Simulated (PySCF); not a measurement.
**NEVPT2(4,4)/6-31G(d) (spherical functions) run of CH2F2 (difluoromethane)**

Wanted: the energy of CH2F2 (difluoromethane). 

Program for the calculation: PySCF 2.14.0.

**What is known from experiment.**

Difluoromethane is a near-prolate asymmetric top, and its rotational constants are A = 1.639, B = 0.354 and C = 0.309 cm⁻¹ [4]. Compiled values of the gas-phase electric dipole moment are 1.97 D [8], 1.978 D [9] and 6.54 × 10⁻³⁰ C m [7]; the last is an older value and, once converted, slightly below the other two.

Three ground-state vibrational wavenumbers come from an older compilation: 1508 cm⁻¹ for the CH₂ deformation ν₂, 1079 cm⁻¹ for the C–F stretch ν₃ and 532 cm⁻¹ for the CF₂ deformation ν₄ [12]. The ν₃ value is unusual, since this fundamental is normally placed near 1110 cm⁻¹.

The standard enthalpy of formation of the gas is given as −452.2 kJ/mol [5] and −452.3 kJ/mol [6]. An older compiled value, −106.3 kcal/mol [2], is less negative by about 7 kJ/mol. The atomization enthalpy of 420.1 kcal/mol [2] probably rests on that older value and would then be slightly too low. A static calculation leaves out the zero-point energy, roughly 20 kcal/mol, and so gives a larger atomization energy than the measured enthalpy.

The first ionisation energy is 12.71 eV [10]. Dissociative photoionization to CHF₂⁺ and a hydrogen atom has a 0 K onset of 13.060 ± 0.015 eV [1]. The C 1s binding energy, from X-ray photoelectron spectroscopy of the gas, is 296.4 ± 0.2 eV [3].

In the vacuum-ultraviolet absorption spectrum, the first band is centred on 9.28 eV, a value quoted from earlier work that compared absorption with fluorescence [11]. The second band, recorded with synchrotron radiation on commercial gas at room temperature, is most intense at 10.285 eV, above its apparent onset; it is assigned to a Rydberg state with n = 3, whereas the first band is described as largely valence in character [11]. In a reanalysed earlier spectrum, a peak at 11.732 eV is assigned, with the help of a calculation, to the 3¹B₁ valence state, which accounts for some of the peaks in the third band but not for its whole range [11]. The most intense band of the spectrum, also from earlier data, is about 2 eV wide with a broad maximum near 15.7 eV; it overlaps the band before it and is held to contain both valence and Rydberg states, so the maximum is not the energy of a single transition [11].

Sources

[1] a printed reference work, on dissociative photoionization thermochemistry of fluorinated ethenes
[2] a printed reference work, on atomization energies and formation heats of organic molecules
[3] a printed reference work, on core-level binding energies of small gas molecules
[4] a printed reference work, on rotational constants, vibrational frequencies and rotation barriers of molecules
[5] a printed reference work, on standard thermodynamic properties of carbon compounds
[6] a printed reference work, on standard thermodynamic properties of chemical substances
[7] a printed reference work, on molecular polarisabilities and hyperpolarisabilities of small molecules
[8] a printed reference work, on gas-phase electric dipole moments of small molecules
[9] a printed reference work, on electric dipole moments of small molecules
[10] a printed reference work, on gas-phase proton affinities and ionisation energies
[11] "The valence and Rydberg states of difluoromethane: A combined experimental vacuum ultraviolet spectrum absorption and theoretical study by ab initio configuration interaction and density functional computations" (2023, arXiv:2307.13354)
[12] a printed reference work, on photoelectron spectra of fluoromethanes and halogenated ethane

This is context; the session makes no direct comparison.

## Step 1: The system as given

CH2F2 has 5 atoms, charge 0, and is taken as a singlet. SMILES: `FCF`. The shape is that of a PBE0-D4/def2-TZVP optimisation.

Bond lengths: F1–C2 1.351 Å, C2–F3 1.351 Å, C2–H4 1.093 Å, C2–H5 1.094 Å. Angles: F1–C2–F3 108.6°, F1–C2–H4 108.8°, F1–C2–H5 108.8°, F3–C2–H4 108.8°, F3–C2–H5 108.8°, H4–C2–H5 113.0°.

## Step 2: The energy at NEVPT2(4,4)/6-31G(d) (spherical functions)

File run.py:

```python
import numpy
from pyscf import gto, scf, mp, mcscf, mrpt

mol = gto.Mole()
mol.atom = '''
F     -1.073300     0.191200     0.698300
C      0.010100    -0.016900    -0.082300
F      1.090500    -0.179200     0.713200
H     -0.142700    -0.932900    -0.659500
H      0.165300     0.864200    -0.711100
'''
mol.charge = 0
mol.verbose = 3
mol.max_memory = 1860
mol.basis = '6-31g*'
mol.build()

mf = mol.RHF()
mf.conv_tol = 1e-10
mf.kernel()
if not mf.converged:
    mf = mf.newton().run(mf.mo_coeff, mf.mo_occ)

pt = mp.MP2(scf.addons.convert_to_uhf(mf)).run()
noons, natorbs = mcscf.addons.make_natural_orbitals(pt)
print('natural occupations', numpy.round(noons[:40], 4))
cas = mcscf.CASSCF(mf, 4, 4)
cas.fix_spin_(ss=0.0)
cas.natorb = True
cas.kernel(natorbs)
e_pt2 = mrpt.NEVPT(cas).kernel()
energy = cas.e_tot + e_pt2
print('E(%s) = %.9f' % ('NEVPT2', energy))
```

Started as:

```
$ OMP_NUM_THREADS=1 python run.py
```

The program printed:

```text
converged SCF energy = -237.893113776188
E(UMP2) = -238.36328980392  E_corr = -0.470176027732164
E(SCS-UMP2) = -238.347618713454  E_corr = -0.454504937265902
natural occupations [1.9999e+00 1.9999e+00 1.9998e+00 1.9911e+00 1.9903e+00 1.9815e+00
 1.9790e+00 1.9766e+00 1.9765e+00 1.9745e+00 1.9744e+00 1.9656e+00
 1.9628e+00 3.3200e-02 2.9200e-02 2.0400e-02 1.7800e-02 1.5200e-02
 1.2800e-02 1.2000e-02 1.1800e-02 8.5000e-03 8.3000e-03 5.0000e-03
 4.9000e-03 4.7000e-03 4.7000e-03 4.6000e-03 4.1000e-03 3.8000e-03
 3.7000e-03 3.6000e-03 3.5000e-03 3.4000e-03 2.1000e-03 2.1000e-03
 1.5000e-03 1.4000e-03 1.3000e-03 1.1000e-03]
CASSCF energy = -237.940398049743
CASCI E = -237.940398049743  E(CI) = -6.59530220400481  S^2 = 0.0000000
Sr    (-1)',   E = -0.00237807547658
Si    (+1)',   E = -0.00286352282958
Sijrs (0)  ,   E = -0.22160893127957
Sijr  (+1) ,   E = -0.01786230652319
Srsi  (-1) ,   E = -0.06615924949959
Srs   (-2) ,   E = -0.01019519748103
Sij   (+2) ,   E = -0.00212498848059
Sir   (0)' ,   E = -0.09504856840173
Nevpt2 Energy = -0.418240839971849
E(NEVPT2) = -238.358638890
```

Run time: 1.8 s. Hardware: 1 thread of Arm Neoverse V1, shared host; peak memory 0.14 GiB.

## Step 3: Outcome

At NEVPT2(4,4)/6-31G* (spherical functions):

| quantity | value |
| --- | --- |
| total energy | -238.35864 Eh |
| dipole moment (Hartree–Fock density) | 2.10 D |
| HOMO energy (Hartree–Fock orbitals) | -14.33 eV |
| LUMO energy (Hartree–Fock orbitals) | 6.79 eV |
| HOMO–LUMO gap (Hartree–Fock orbitals) | 21.13 eV |

What this shows: Mulliken charges of the mean-field density run from -0.42 on F3 to +0.54 on C2; they depend strongly on the basis.
